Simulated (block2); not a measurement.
# Br2 (bromine) at DMRG/STO-3G

What is the vertical ionisation energy of Br2 (bromine) at DMRG/STO-3G? 

Program for the calculation: block2 0.5.4.

3 further runs of the same task are left out: 1 that didn't finish, 2 set aside as unsound or not needed.

**What is known from experiment.**

Measured properties of the free Br₂ molecule

All values concern gaseous Br₂, and all except those from [15] are compiled in reference works. The equilibrium bond length of the ground state, from molecular spectroscopy, is 228.10 pm [2]. The rotational constants are Bₑ = 0.082107 cm⁻¹ and B₀ = 0.081948 cm⁻¹ [6]. For ⁷⁹Br₂ the harmonic wavenumber ωₑ is 325.321 cm⁻¹ from molecular spectroscopy [2] and 325.26 ± 0.1 cm⁻¹ from resonance Raman scattering of the gas [7]. Another compiled harmonic value is 323.2 cm⁻¹ [8]. The isotopologue matters at this level, since ωₑ of ⁷⁹Br⁸¹Br lies about 2 cm⁻¹ below that of ⁷⁹Br₂.

The spectroscopic dissociation energy D₀ is 1.9707 eV [2]. Spin-orbit coupling stabilises the separated atoms more than the molecule and lowers this energy by roughly 0.3 eV, which is decisive for a calculation that omits it; zero-point motion takes off a further 0.02 eV. At 298 K the bond dissociation energy is given as 46.1 kcal/mol [1] and 193 kJ/mol [3], which agree after conversion.

The formation enthalpy of the gas is 30.91 kJ/mol at 298 K, relative to liquid bromine [4], and 10.922 ± 0.03 kcal/mol at 0 K [5], where the stable element is solid. Both therefore include the cohesion of a condensed phase.

The first ionisation potential is 10.52 eV [12], and the average dipole polarizability is 7.02 × 10⁻²⁴ cm³ [11].

Two Rydberg states were reached from the ground state by (2+1) REMPI in a supersonic jet in helium, at a rotational temperature of about 25 K. The v = 1 level of [²Π₁/₂]c 5d; 0g⁺ was excited at a two-photon energy of about 81405 cm⁻¹ [15]. For the v = 2 level of [²Π₃/₂]c 6d; 0g⁺ the one-photon energy was 40666.5 cm⁻¹ [15], and the transition takes two such photons. These are energies of single vibronic levels, not vertical excitation energies.

Two other bond lengths are 2.284 Å [10] and an average length of 2.286 Å [9]; the equilibrium length above is the one to compare with a calculated energy minimum.

The electron affinity is less certain. It is given as 2.6 eV [14] and 2.53 eV [13], the latter an older value that later measurements place slightly lower.

An absorption maximum of 483 nm is given for ⁷⁹Br₂ [7]. It belongs to the ³Π(0u⁺) component and is not the maximum of the visible band as a whole, which lies near 415 nm.

Sources

[1] a printed reference work, on bond dissociation energies of gaseous molecules
[2] a printed reference work, on vibration-rotation spectra and constants of diatomic molecules
[3] a printed reference work, on chemical bond energies of small molecules
[4] a printed reference work, on standard thermodynamic data and third law
[5] a printed reference work, on enthalpies of formation of small gas molecules
[6] a printed reference work, on rotational constants and moments of inertia of molecules
[7] a printed reference work, on resonance Raman spectroscopy of diatomic species
[8] a printed reference work, on vibrational spectra and constants of diatomic molecules
[9] a printed reference work, on bond lengths and bond energies of small molecules
[10] a printed reference work, on preparation and properties of halogen fluorides
[11] a printed reference work, on average electric dipole polarizabilities of molecules
[12] a printed reference work, on ionic radii, ionisation potentials and electron affinities
[13] a printed reference work, on electron affinities and ionization energies of molecules
[14] a printed reference work, on molecular dipole moments, polarizabilities and electron affinities
[15] "Predissociation Dynamics of Br2 in the [2Π1/2]c5d; 0g+ and [2Π3/2]c6d; 0g+ Rydberg States by Velocity Map Imaging Study" (2022, doi:10.1021/acsomega.2c02921)

The runs below aren't set against these values.

## 1. The system as given

Br2 has 2 atoms, charge 0, and is taken as a singlet. SMILES: `BrBr`. The shape is that of a PBE0-D4/def2-TZVP optimisation.

Bond lengths: Br1–Br2 2.281 Å.

## 2. A single-point energy at DMRG/STO-3G

prepare.py reads:

```python
import numpy as np
from pyscf import ao2mo, cc, dft, gto, lo, mcscf, mp, scf
from pyscf.tools import fcidump

mol = gto.M(atom="""
Br
Br 1 2.281307
""", basis="sto-3g", verbose=3)
print("nao = %d" % (mol.nao))
mf = scf.RHF(mol)
mf.conv_tol = 1e-10
mf.max_cycle = 200
mf.kernel()
if not mf.converged:
    mf = mf.newton().run(mf.mo_coeff, mf.mo_occ)
print(f"E(HF) = {mf.e_tot:.10f}")
ref = mf
pt = mp.MP2(ref, frozen=18).run()
mycc = cc.CCSD(ref, frozen=18)
mycc.max_cycle = 150
mycc.kernel()
print(f"MP2 total energy = {pt.e_tot:.10f}")
if mycc.converged:
    print(f"CCSD total energy = {mycc.e_tot:.10f}")
    print(f"CCSD(T) total energy = {mycc.e_tot + mycc.ccsd_t():.10f}")
    print(f"T1 diagnostic = {mycc.get_t1_diagnostic():.4f}")
ks = dft.RKS(mol, xc="tpssh").set(conv_tol=1e-9, verbose=3).run()
if ks.converged:
    print(f"E(TPSSh) = {ks.e_tot:.8f}")
ks = dft.RKS(mol, xc="camb3lyp").set(conv_tol=1e-9, verbose=3).run()
if ks.converged:
    print("E(CAM-B3LYP) = %.8f" % (ks.e_tot))
ks = dft.RKS(mol, xc="b3lyp").set(conv_tol=1e-9, verbose=3).run()
if ks.converged:
    print(f"E(B3LYP) = {ks.e_tot:.8f}")
ks = dft.RKS(mol, xc="revpbe").set(conv_tol=1e-9, verbose=3).run()
if ks.converged:
    print("E(revPBE) = %.8f" % (ks.e_tot))
ks = dft.RKS(mol, xc="r2scan").set(conv_tol=1e-9, verbose=3).run()
if ks.converged:
    print(f"E(r2SCAN) = {ks.e_tot:.8f}")
mo = mf.mo_coeff.copy()
for a, b in ((18, 35), (35, 36)):
    if b - a > 1:
        mo[:, a:b] = lo.PM(mol, mo[:, a:b]).kernel()
mf.mo_coeff = mo
cas = mcscf.CASCI(mf, 18, 34)
h1, ecore = cas.get_h1eff()
fcidump.from_integrals("FCIDUMP", h1, cas.get_h2eff(), 18, 34, nuc=ecore, ms=0)
ci = mcscf.CASCI(mf, 18, (17, 17))
ci.fix_spin_(ss=0)
ci.fcisolver.conv_tol = 1e-10
ci.fcisolver.max_cycle = 200
ci.kernel()
print("FCI energy = %.10f" % (ci.e_tot))
```

dmrg.conf reads:

```
sym c1
orbitals FCIDUMP
nelec 34
spin 0
irrep 1
occ 2 2 2 2 2 2 2 2 2 2 2 2 2 2 2 2 2 0
cbias 0.2
schedule
0 100 1E-08 1E-04
2 150 1E-08 1E-04
5 200 1E-08 1E-05
9 200 1E-09 0.0
end
maxiter 15
sweep_tol 1E-06
gaopt default
mem 2g
num_thrds 1
prefix ./tmp
outputlevel 1
onepdm
```

Launch:

```
$ python prepare.py && block2main dmrg.conf
```

Output:

```text
$ python prepare.py
nao = 36
converged SCF energy = -5089.32785646579
E(HF) = -5089.3278564658
E(RMP2) = -5089.34415048857  E_corr = -0.0162940227752514
E(SCS-RMP2) = -5089.34740929313  E_corr = -0.0195528273303016
E(CCSD) = -5089.351915744575  E_corr = -0.02405927878062737
MP2 total energy = -5089.3441504886
CCSD total energy = -5089.3519157446
CCSD(T) correction = 4.94457814162809e-20
CCSD(T) total energy = -5089.3519157446
T1 diagnostic = 0.0022
converged SCF energy = -5091.95228930775
E(TPSSh) = -5091.95228931
converged SCF energy = -5092.13999014726
E(CAM-B3LYP) = -5092.13999015
converged SCF energy = -5091.97182359879
E(B3LYP) = -5091.97182360
converged SCF energy = -5091.53378917109
E(revPBE) = -5091.53378917
converged SCF energy = -5092.1761288208
E(r2SCAN) = -5092.17612882
CASCI E = -5089.35191571921  E(CI) = -367.078309569710  S^2 = 0.0000000
FCI energy = -5089.3519157192

$ block2main dmrg.conf

[... 33 lines left out ...]
integral sym error =            0
[... 45 lines left out ...]
Final canonical form =  CRRRRRRRRRRRRRRRRR 0
DMRG Energy = -5089.351915718831151
[... 23 lines left out ...]
Expectation | Direction =  forward | BRA bond dimension =  100 | KET bond dimension =  100
Time elapsed =      0.038
NPDM Sorting | Nsites =    18 | Nmaxops =  2 | DotSite = 2 | SymbolFree = T | Compressed = T | LowMem = F | Mem = 2.53 KB
Ttotal =      0.000

DMRG OCC =   2.000 2.000 2.000 2.000 2.000 2.000 2.000 2.000 2.000 2.000 1.997 1.997 1.952 1.999 1.999 1.999 1.999 0.060
```

It took 11 s on 1 thread of Arm Neoverse V2, shared host; peak memory 0.2 GiB.

## 3. The doublet cation: the energy at DMRG/STO-3G

make_fcidump.py reads:

```python
from pyscf import ao2mo, cc, dft, gto, mcscf, mp, scf
from pyscf.tools import fcidump

geom = """
Br
Br 1 2.281307
"""
mol = gto.M(
    atom=geom,
    basis="sto-3g",
    charge=1,
    spin=1,
    verbose=3,
    max_memory=2000,
)
print("basis functions         : %d" % (mol.nao))
mf = scf.ROHF(mol)
mf.conv_tol = 1e-10
mf.max_cycle = 200
mf.kernel()
if not mf.converged:
    mf = mf.newton().run(mf.mo_coeff, mf.mo_occ)
print(f"reference energy        : {mf.e_tot:.10f}")
ref = scf.UHF(mol).run(mf.make_rdm1(), conv_tol=1e-10)
pt = mp.MP2(ref, frozen=18).run()
mycc = cc.CCSD(ref, frozen=18)
mycc.max_cycle = 150
mycc.kernel()
print(f"E(MP2)                  : {pt.e_tot:.10f}")
if mycc.converged:
    print(f"CCSD total energy       : {mycc.e_tot:.10f}")
    print(f"E(CCSD(T))              : {mycc.e_tot + mycc.ccsd_t():.10f}")
ks = dft.UKS(mol, xc="tpssh").set(conv_tol=1e-9, verbose=3).run(mf.make_rdm1())
if ks.converged:
    print(f"E(TPSSh)                : {ks.e_tot:.8f}")
ks = dft.UKS(mol, xc="camb3lyp").set(conv_tol=1e-9, verbose=3).run(mf.make_rdm1())
if ks.converged:
    print(f"E(CAM-B3LYP)            : {ks.e_tot:.8f}")
ks = dft.UKS(mol, xc="b3lyp").set(conv_tol=1e-9, verbose=3).run(mf.make_rdm1())
if ks.converged:
    print(f"E(B3LYP)                : {ks.e_tot:.8f}")
ks = dft.UKS(mol, xc="revpbe").set(conv_tol=1e-9, verbose=3).run(mf.make_rdm1())
if ks.converged:
    print(f"E(revPBE)               : {ks.e_tot:.8f}")
ks = dft.UKS(mol, xc="r2scan").set(conv_tol=1e-9, verbose=3).run(mf.make_rdm1())
if ks.converged:
    print("E(r2SCAN)               : %.8f" % (ks.e_tot))
cas = mcscf.CASCI(mf, 18, 33)
h1, ecore = cas.get_h1eff()
fcidump.from_integrals("FCIDUMP", h1, cas.get_h2eff(), 18, 33, nuc=ecore, ms=1)
ci = mcscf.CASCI(mf, 18, (17, 16))
ci.fix_spin_(ss=0.75)
ci.fcisolver.conv_tol = 1e-10
ci.fcisolver.max_cycle = 200
ci.kernel()
print("E(FCI)                  : %.10f" % (ci.e_tot))
```

input.conf reads:

```
sym c1
orbitals FCIDUMP
nelec 33
spin 1
irrep 1
occ 2 2 2 2 2 2 2 2 2 2 2 2 2 2 2 2 1 0
cbias 0.2
schedule
0 400 1E-08 1E-04
2 600 1E-08 1E-04
5 800 1E-08 1E-05
8 800 1E-09 0.0
end
maxiter 14
sweep_tol 1E-06
noreorder
mem 2g
num_thrds 1
prefix ./tmp
outputlevel 1
onepdm
```

Launch:

```
$ python make_fcidump.py && block2main input.conf
```

Output:

```text
$ python make_fcidump.py
basis functions         : 36
converged SCF energy = -5089.018345747
reference energy        : -5089.0183457470
converged SCF energy = -5089.01849296133  <S^2> = 0.75057576  2S+1 = 2.0005757
E(UMP2) = -5089.05845237111  E_corr = -0.0399594097775965
E(SCS-UMP2) = -5089.05784173775  E_corr = -0.0393487764183784
E(UCCSD) = -5089.069817992189  E_corr = -0.05132503085786601
E(MP2)                  : -5089.0584523711
CCSD total energy       : -5089.0698179922
UCCSD(T) correction = -0.000796329518694879
E(CCSD(T))              : -5089.0706143217
converged SCF energy = -5091.64576430858  <S^2> = 0.75008339  2S+1 = 2.0000834
E(TPSSh)                : -5091.64576431
converged SCF energy = -5091.82367284434  <S^2> = 0.75012076  2S+1 = 2.0001208
E(CAM-B3LYP)            : -5091.82367284
converged SCF energy = -5091.66419337036  <S^2> = 0.75007362  2S+1 = 2.0000736
E(B3LYP)                : -5091.66419337

WARN: HOMO -0.453552795774249 >= LUMO -0.453296253747368

WARN: HOMO -0.443375198050145 >= LUMO -0.448060955707035

WARN: HOMO -0.449450384311175 >= LUMO -0.449073030819446

WARN: HOMO -0.442143455016751 >= LUMO -0.44785580688299

WARN: HOMO -0.439812247316213 >= LUMO -0.447467432722834

WARN: HOMO -0.441416199560935 >= LUMO -0.447734626388221

WARN: HOMO -0.442354710166987 >= LUMO -0.447890970809514

WARN: HOMO -0.443862090533711 >= LUMO -0.448142099728859
[... 3 lines left out ...]
WARN: HOMO -0.444117286427599 >= LUMO -0.448184647603266
[... 3 lines left out ...]
WARN: HOMO -0.408059565069458 >= LUMO -0.442178118800879
[... 3 lines left out ...]
SCF not converged.
[... 2 lines left out ...]
WARN: HOMO -0.466148281159607 >= LUMO -0.465413566405054
[... 3 lines left out ...]
WARN: HOMO -0.464148047859113 >= LUMO -0.463506155661213
[... 3 lines left out ...]
WARN: HOMO -0.464142315236094 >= LUMO -0.463499849403184
[... 3 lines left out ...]
WARN: HOMO -0.464142354185304 >= LUMO -0.463499858628174
[... 40 lines left out ...]
integral sym error =            0
[... 43 lines left out ...]
DMRG Energy = -5089.070971148396893
[... 23 lines left out ...]
Expectation | Direction = backward | BRA bond dimension =  400 | KET bond dimension =  400
Time elapsed =      0.064
NPDM Sorting | Nsites =    18 | Nmaxops =  2 | DotSite = 2 | SymbolFree = T | Compressed = T | LowMem = F | Mem = 2.53 KB
Ttotal =      0.000

DMRG OCC =   2.000 2.000 2.000 2.000 2.000 2.000 2.000 2.000 2.000 2.000 1.998 1.996 1.923 1.981 1.969 1.646 1.399 0.089
```

Wall time 23 s (1 thread of Arm Neoverse V2, shared host); peak memory 0.21 GiB.

## 4. Results

At DMRG/STO-3G, 18 core orbitals frozen:

```
                                          quantity           value
                  run 1, DMRG/STO-3G: total energy  -5089.35192 Eh
run 1, DMRG/STO-3G: T1 diagnostic of the CCSD step           0.002
                      doublet cation: total energy  -5089.07097 Eh
vertical ionisation energy (to the doublet cation)        7.645 eV
```

What this shows: The vertical ionisation energy comes to 7.64 eV (176 kcal/mol). In a minimal basis such a difference can be off by several eV, whatever the method.
